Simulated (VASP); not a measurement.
# GaSb (F-43m) in VASP: further runs

The runs below take GaSb through single point, with r2SCAN+U, PBE-based global hybrid with 50 % exact exchange, PBE-based global hybrid with 75 % exact exchange.

Everything below comes from runs of VASP 6.6.1. Logs are shortened: lines on timing, memory, paths and dates and some standing lists are left out, and cuts for length are marked.

**The experiment to reproduce.**

From a printed reference work, data compilation, for a bulk crystal of GaSb at 4.2 K: band gap 0.811 eV (direct).

The results are compared with them further down.

**1. The cell of the first run**

It takes space group F-43m (No. 216, cubic). Conventional cell: a = 6.118 Å, b = 6.118 Å, c = 6.118 Å, α = 90.00°, β = 90.00°, γ = 90.00°. Ga (site symmetry -43m) has 4 Sb at 2.65 Å within 3.5 Å. Sb (site symmetry -43m) has 4 Ga at 2.65 Å within 3.5 Å.

**2. Single point, r2SCAN+U**

POSCAR reads:

```
GaSb
1.0
    0.0000000000      3.0590000000      3.0590000000
    3.0590000000      0.0000000000      3.0590000000
    3.0590000000      3.0590000000      0.0000000000
Ga Sb
1 1
Direct
    0.0000000000      0.0000000000      0.0000000000
    0.2500000000      0.2500000000      0.2500000000
```

INCAR.step1 reads:

```
SYSTEM = GaSb
ALGO = Normal
EDIFF = 1E-4
ENCUT = 520
GGA = PE
ISMEAR = 0
LASPH = .TRUE.
LCHARG = .FALSE.
LDAU = .TRUE.
LDAUJ = 0 0
LDAUL = 2 -1
LDAUTYPE = 2
LDAUU = 2 0
LREAL = .FALSE.
LUSENCCL = .FALSE.
LWAVE = .TRUE.
NBANDS = 16
NELM = 150
PREC = Accurate
SIGMA = 0.01
```

INCAR.step2 reads:

```
SYSTEM = GaSb
ALGO = Normal
EDIFF = 1E-7
ENCUT = 520
ISIF = 2
ISMEAR = 0
ISTART = 1
LASPH = .TRUE.
LCHARG = .FALSE.
LDAU = .TRUE.
LDAUJ = 0 0
LDAUL = 2 -1
LDAUPRINT = 1
LDAUTYPE = 2
LDAUU = 2 0
LMIXTAU = .TRUE.
LREAL = .FALSE.
LUSENCCL = .FALSE.
LWAVE = .FALSE.
METAGGA = R2SCAN
NBANDS = 16
NELM = 150
PREC = Accurate
SIGMA = 0.01
```

KPOINTS reads:

```
k-points
0
G
  6 6 6
  0 0 0
```

Potentials or basis: VASP PAW PBE potentials, release 64 (Ga_d, Sb).

The run is started by

```sh
$ cat potpaw_PBE.64/Ga_d/POTCAR potpaw_PBE.64/Sb/POTCAR > POTCAR
$ cp INCAR.step1 INCAR
$ mpirun -np 1 vasp_std > vasp.out
$ cp INCAR.step2 INCAR
$ mpirun -np 1 vasp_std > vasp.out
```

OUTCAR:

```text
SYSTEM = GaSb
   EDIFF = 1E-7
   ENCUT = 520
   ISIF = 2
   ISMEAR = 0
   ISTART = 1
   LASPH = .TRUE.
   LREAL = .FALSE.
   METAGGA = R2SCAN
   NELM = 150
   PREC = Accurate

 ion  position               nearest neighbor table
   1  0.000  0.000  0.000-   2 2.65   2 2.65   2 2.65   2 2.65
   2  0.250  0.250  0.250-   1 2.65   1 2.65   1 2.65   1 2.65

  LATTYP: Found a face centered cubic cell.
 ALAT       =     6.1180000000

  Lattice vectors:

 A1 = (   0.0000000000,   3.0590000000,   3.0590000000)
 A2 = (   3.0590000000,   0.0000000000,   3.0590000000)
 A3 = (   3.0590000000,   3.0590000000,   0.0000000000)

Analysis of symmetry for initial positions (statically):
=====================================================================
 Subroutine PRICEL returns:
 Original cell was already a primitive cell.

 Routine SETGRP: Setting up the symmetry group for a
 face centered cubic supercell.

 Subroutine GETGRP returns: Found 24 space group operations
 (whereof 24 operations were pure point group operations)
 out of a pool of 48 trial point group operations.

The static configuration has the point symmetry T_d .

Analysis of symmetry for dynamics (positions and initial velocities):
=====================================================================
 Subroutine PRICEL returns:
 Original cell was already a primitive cell.

 Routine SETGRP: Setting up the symmetry group for a
 face centered cubic supercell.

 Subroutine GETGRP returns: Found 24 space group operations
 (whereof 24 operations were pure point group operations)
 out of a pool of 48 trial point group operations.

The dynamic configuration has the point symmetry T_d .

 Subroutine INISYM returns: Found 24 space group operations
 (whereof 24 operations are pure point group operations),
 and found     1 'primitive' translations

----------------------------------------------------------------------------------------
[... 129 lines left out ...]

spin component  1

  1.0020  0.0000 -0.0000  0.0000  0.0000
  0.0000  1.0020 -0.0000  0.0000 -0.0000
 -0.0000 -0.0000  0.9939 -0.0000  0.0000
  0.0000  0.0000 -0.0000  1.0020  0.0000
  0.0000 -0.0000  0.0000  0.0000  0.9939

spin component  2

  1.0020  0.0000 -0.0000  0.0000  0.0000
  0.0000  1.0020 -0.0000  0.0000 -0.0000
 -0.0000 -0.0000  0.9939 -0.0000  0.0000
  0.0000  0.0000 -0.0000  1.0020  0.0000
  0.0000 -0.0000  0.0000  0.0000  0.9939

 occupancies and eigenvectors

  o =  0.9939  v =  0.0000 -0.0000 -1.0000  0.0000 -0.0071  0.0000  0.0000  0.0000  0.0000  0.0000      0.0000  0.0000  0.0000  0.0000  0.0000  0.0000  0.0000  0.0000  0.0000  0.0000
  o =  0.9939  v =  0.0000  0.0000  0.0000  0.0000  0.0000  0.0000 -0.0000 -1.0000  0.0000 -0.0071      0.0000  0.0000  0.0000  0.0000  0.0000  0.0000  0.0000  0.0000  0.0000  0.0000
  o =  0.9939  v =  0.0000  0.0000 -0.0071  0.0000  1.0000  0.0000  0.0000  0.0000  0.0000  0.0000      0.0000  0.0000  0.0000  0.0000  0.0000  0.0000  0.0000  0.0000  0.0000  0.0000
  o =  0.9939  v =  0.0000  0.0000  0.0000  0.0000  0.0000  0.0000  0.0000 -0.0071  0.0000  1.0000      0.0000  0.0000  0.0000  0.0000  0.0000  0.0000  0.0000  0.0000  0.0000  0.0000
  o =  1.0020  v =  0.0000  0.0000  0.0000  0.0000  0.0000  0.0000 -0.9387  0.0000 -0.3447  0.0000      0.0000  0.0000  0.0000  0.0000  0.0000  0.0000  0.0000  0.0000  0.0000  0.0000
  o =  1.0020  v =  0.0000 -0.9387  0.0000 -0.3447  0.0000  0.0000  0.0000  0.0000  0.0000  0.0000      0.0000  0.0000  0.0000  0.0000  0.0000  0.0000  0.0000  0.0000  0.0000  0.0000
  o =  1.0020  v =  0.0000 -0.3447  0.0000  0.9387 -0.0000  0.0000  0.0000  0.0000  0.0000  0.0000      0.0000  0.0000  0.0000  0.0000  0.0000  0.0000  0.0000  0.0000  0.0000  0.0000
  o =  1.0020  v =  0.0000  0.0000  0.0000  0.0000  0.0000  0.0000 -0.3447  0.0000  0.9387 -0.0000      0.0000  0.0000  0.0000  0.0000  0.0000  0.0000  0.0000  0.0000  0.0000  0.0000
  o =  1.0020  v =  1.0000  0.0000  0.0000  0.0000  0.0000  0.0000  0.0000  0.0000  0.0000  0.0000      0.0000  0.0000  0.0000  0.0000  0.0000  0.0000  0.0000  0.0000  0.0000  0.0000
  o =  1.0020  v =  0.0000  0.0000  0.0000  0.0000  0.0000  1.0000  0.0000  0.0000  0.0000  0.0000      0.0000  0.0000  0.0000  0.0000  0.0000  0.0000  0.0000  0.0000  0.0000  0.0000

 number of electron      17.9999986 magnetization

 Free energy of the ion-electron system (eV)
  ---------------------------------------------------
  ext. energy  EPLUGINS =         0.00000000
  ---------------------------------------------------
  free energy    TOTEN  =       -37.55884460 eV

  energy without entropy =      -37.55884460  energy(sigma->0) =      -37.55884460

 E-fermi :   4.7159     XC(G=0):  -9.7144

 val. band max:        4.6481908198   @ k =   0.0000   0.0000   0.0000
 cond. band min:       5.1555641884   @ k =   0.0000   0.0000   0.0000
 fundamental gap:      0.5073733686
 Fermi energy:         4.7158899332

 k-point     1 :       0.0000    0.0000    0.0000
  band No.  band energies     occupation
      1     -11.7686      2.00000
      2     -11.7686      2.00000
      3     -11.7686      2.00000
      4     -11.6994      2.00000
      5     -11.6994      2.00000
      6      -7.2315      2.00000
[... 281 lines left out ...]
      3     -11.7454      2.00000
      4     -11.7071      2.00000
      5     -11.6975      2.00000
      6      -4.6096      2.00000
[... 8 lines left out ...]
     15      15.2407      0.00000
     16      16.6551      0.00000

------------------------ aborting loop because EDIFF is reached ----------------------------------------

  FORCE on cell =-STRESS in cart. coord.  units (eV):
  Direction    XX          YY          ZZ          XY          YZ          ZX
  --------------------------------------------------------------------------------------
  -------------------------------------------------------------------------------------
  Total        0.0402394      0.0402394      0.0402394      0.0000000      0.0000000      0.0000000
  in kB        1.1261436      1.1261436      1.1261436      0.0000000      0.0000000      0.0000000
  external PRESSURE =       1.1261436 kB  Pullay stress =       0.0000000 kB

 VOLUME and BASIS-vectors are now :
 -----------------------------------------------------------------------------
  energy-cutoff  :      520.00
  volume of cell :       57.25
      direct lattice vectors                 reciprocal lattice vectors
     0.000000000  3.059000000  3.059000000    -0.163452109  0.163452109  0.163452109
     3.059000000  0.000000000  3.059000000     0.163452109 -0.163452109  0.163452109
     3.059000000  3.059000000  0.000000000     0.163452109  0.163452109 -0.163452109

 POSITION                                       TOTAL-FORCE (eV/Angst)
 -----------------------------------------------------------------------------------
      0.00000      0.00000      0.00000        -0.000000      0.000000      0.000000
      1.52950      1.52950      1.52950         0.000000     -0.000000     -0.000000
 -----------------------------------------------------------------------------------
    total drift:                               -0.000002     -0.000002     -0.000002

  FREE ENERGIE OF THE ION-ELECTRON SYSTEM (eV)
  ---------------------------------------------------
  free  energy   TOTEN  =       -37.5588445960 eV

  energy  without entropy=      -37.5588445960  energy(sigma->0) =      -37.55884460
```

OUTCAR.step1:

```text
SYSTEM = GaSb
   EDIFF = 1E-4
   ENCUT = 520
   GGA = PE
   ISMEAR = 0
   LASPH = .TRUE.
   LREAL = .FALSE.
[... 517 lines left out ...]
      0.00000      0.00000      0.00000         0.000000      0.000000      0.000000
      1.52950      1.52950      1.52950        -0.000000     -0.000000     -0.000000
 -----------------------------------------------------------------------------------
    total drift:                                0.000002      0.000002      0.000002

  FREE ENERGIE OF THE ION-ELECTRON SYSTEM (eV)
  ---------------------------------------------------
  free  energy   TOTEN  =        -7.2994188308 eV

  energy  without entropy=       -7.2994188308  energy(sigma->0) =       -7.29941883
```

OSZICAR.step1:

```text
N       E                     dE             d eps       ncg     rms          rms(c)
DAV:   1     0.899364078927E+02    0.89936E+02   -0.88603E+03   512   0.146E+03
DAV:   2     0.218400092521E+00   -0.89718E+02   -0.86620E+02   592   0.317E+02
DAV:   3    -0.721505258332E+01   -0.74335E+01   -0.74141E+01   632   0.698E+01
DAV:   4    -0.735319740887E+01   -0.13814E+00   -0.13813E+00   664   0.106E+01
DAV:   5    -0.735608401895E+01   -0.28866E-02   -0.28866E-02   664   0.139E+00    0.320E+00
DAV:   6    -0.731176625661E+01    0.44318E-01   -0.58709E-02   760   0.360E+00    0.193E+00
DAV:   7    -0.729784460559E+01    0.13922E-01   -0.43089E-02   568   0.156E+00    0.336E-01
DAV:   8    -0.729887899330E+01   -0.10344E-02   -0.45150E-03   672   0.769E-01    0.913E-02
DAV:   9    -0.729938271756E+01   -0.50372E-03   -0.69715E-04   568   0.212E-01    0.332E-02
DAV:  10    -0.729941883079E+01   -0.36113E-04   -0.35680E-05   520   0.400E-02
   1 F= -.72994188E+01 E0= -.72994188E+01  d E =-.199562E-11
```

Wall time 35 s (1 × NVIDIA H100 80GB with 1 thread of AMD EPYC 7R13 (Zen 3), shared host); peak memory 1.3 GiB.

Results:

| Item | Value |
| --- | --- |
| Free energy | -37.5588 eV |
| Pressure | 0.1 GPa |
| Band gap on the k mesh | 0.51 eV |

Eigenvalues of the final occupation matrices:
```csv
site,spin,trace,eigenvalues
site 1 d,1,4.99,0.99 0.99 1.00 1.00 1.00
site 1 d,2,4.99,0.99 0.99 1.00 1.00 1.00
```

Caveat: semilocal functionals underestimate gaps, and a narrow one can read as zero; the PAW data sets were made with another functional, which shifts forces and pressure a little; spin-orbit coupling is left out, which moves the levels of the heavy elements; the U is typed as a test and isn't derived for this compound.

**3. Single point, r2SCAN+U**

POSCAR is that of step 2.

INCAR.step1 reads:

```
ALGO = Normal
EDIFF = 1E-4
ENCUT = 520
GGA = PE
ISMEAR = 0
LASPH = True
LCHARG = False
LDAU = True
LDAUJ = 0 0
LDAUL = 2 -1
LDAUTYPE = 2
LDAUU = 8 0
LREAL = False
LUSENCCL = False
LWAVE = True
NBANDS = 16
NELM = 150
PREC = Accurate
SIGMA = 0.01
```

INCAR.step2 reads:

```
ALGO = Normal
EDIFF = 1E-6
ENCUT = 520
ISIF = 2
ISMEAR = 0
ISTART = 1
LASPH = True
LCHARG = True
LDAU = True
LDAUJ = 0 0
LDAUL = 2 -1
LDAUPRINT = 1
LDAUTYPE = 2
LDAUU = 8 0
LELF = True
LMIXTAU = True
LREAL = False
LUSENCCL = False
LVHAR = True
LWAVE = False
METAGGA = R2SCAN
NBANDS = 16
NELM = 150
PREC = Accurate
SIGMA = 0.01
```

KPOINTS reads:

```
k-points
0
Gamma
  6 6 6
```

Potentials or basis: VASP PAW PBE potentials, release 64 (Ga_d, Sb).

The run is started by

```sh
$ cat potpaw_PBE.64/Ga_d/POTCAR potpaw_PBE.64/Sb/POTCAR > POTCAR
$ cp INCAR.step1 INCAR
$ mpirun -np 1 vasp_std > vasp.out
$ cp INCAR.step2 INCAR
$ mpirun -np 1 vasp_std > vasp.out
```

It took 41 s on 1 × NVIDIA H100 80GB with 1 thread of AMD EPYC 7R13 (Zen 3), shared host; peak memory 1.3 GiB.

The run converged. Its results:

| Quantity | Value |
| --- | --- |
| Free energy | -37.5958 eV |
| Pressure | -1.3 GPa |
| Band gap on the k mesh | 0.71 eV |

Levels at points of the mesh, in eV from the valence-band top:
| k point | band 5 | band 6 | band 7 | band 8 | band 9 | band 10 | band 11 | band 12 | band 13 | band 14 |
| --- | --- | --- | --- | --- | --- | --- | --- | --- | --- | --- |
| (0.00, 0.00, 0.00) | -19.08 | -11.69 | 0.00 | 0.00 | 0.00 | 0.71 | 3.17 | 3.17 | 3.17 | 6.54 |
| (0.50, 0.00, 0.00) | -19.08 | -10.03 | -6.35 | -1.08 | -1.08 | 0.84 | 4.03 | 4.03 | 7.04 | 10.04 |
| (0.50, 0.50, 0.00) | -19.08 | -9.17 | -6.81 | -2.49 | -2.49 | 1.17 | 1.52 | 9.38 | 9.38 | 11.00 |

Eigenvalues of the final occupation matrices:
```tsv
site	spin	trace	eigenvalues
site 1 d	1	5.02	1.00 1.00 1.01 1.01 1.01
site 1 d	2	5.02	1.00 1.00 1.01 1.01 1.01
```

Caveat: semilocal functionals underestimate gaps, and a narrow one can read as zero; the PAW data sets were made with another functional, which shifts forces and pressure a little; spin-orbit coupling is left out, which moves the levels of the heavy elements; the U is typed as a test and isn't derived for this compound.

**4. Single point, PBE-based global hybrid with 50 % exact exchange**

POSCAR is that of step 3.

INCAR.step1 reads:

```
SYSTEM = GaSb
PREC = Accurate
ENCUT = 520
EDIFF = 1E-5
ISMEAR = 0
SIGMA = 0.01
LREAL = .False.
LASPH = .True.
NELM = 100
ALGO = Normal
ISIF = 2
LWAVE = .True.
LCHARG = .False.
GGA = PE
NBANDS = 16
LUSENCCL = .False.
```

INCAR.step2 reads:

```
SYSTEM = GaSb
PREC = Accurate
ENCUT = 520
EDIFF = 1E-7
ISMEAR = 0
SIGMA = 0.01
LREAL = .False.
LASPH = .True.
NELM = 100
ALGO = Normal
ISIF = 2
LWAVE = .False.
LCHARG = .False.
GGA = PE
LHFCALC = .True.
AEXX = 0.5
PRECFOCK = Normal
ISTART = 1
NBANDS = 16
LUSENCCL = .False.
```

KPOINTS reads:

```
Automatic mesh
0
Gamma
  6 6 6
  0 0 0
```

The run is started by

```sh
$ cat potpaw_PBE.64/Ga_d/POTCAR potpaw_PBE.64/Sb/POTCAR > POTCAR
$ cp INCAR.step1 INCAR
$ mpirun -np 1 vasp_std > vasp.out
$ cp INCAR.step2 INCAR
$ mpirun -np 1 vasp_std > vasp.out
```

Wall time 65 min (1 × NVIDIA H100 80GB with 1 thread of AMD EPYC 7R13 (Zen 3), shared host); peak memory 1.3 GiB.

The run converged. Its results:

| Item | Value |
| --- | --- |
| Free energy | -13.2334 eV |
| Pressure | -3.8 GPa |
| Band gap on the k mesh | 3.30 eV (least direct gap 3.31 eV) |

Levels at points of the mesh, in eV from the valence-band top:
```csv
k point,band 7,band 8,band 9,band 10,band 11,band 12
"(0.00, 0.00, 0.00)",0.00,0.00,0.00,3.31,5.76,5.76
"(0.50, 0.00, 0.00)",-7.48,-1.34,-1.34,3.30,6.80,6.80
"(0.50, 0.50, 0.00)",-7.98,-3.03,-3.03,3.60,3.95,12.76
```

Caveat: the cell stands under tension; the PAW data sets were made with another functional, which shifts forces and pressure a little; spin-orbit coupling is left out, which moves the levels of the heavy elements. A k mesh can miss the band edges.

(Part 1 of 2 ends here.)
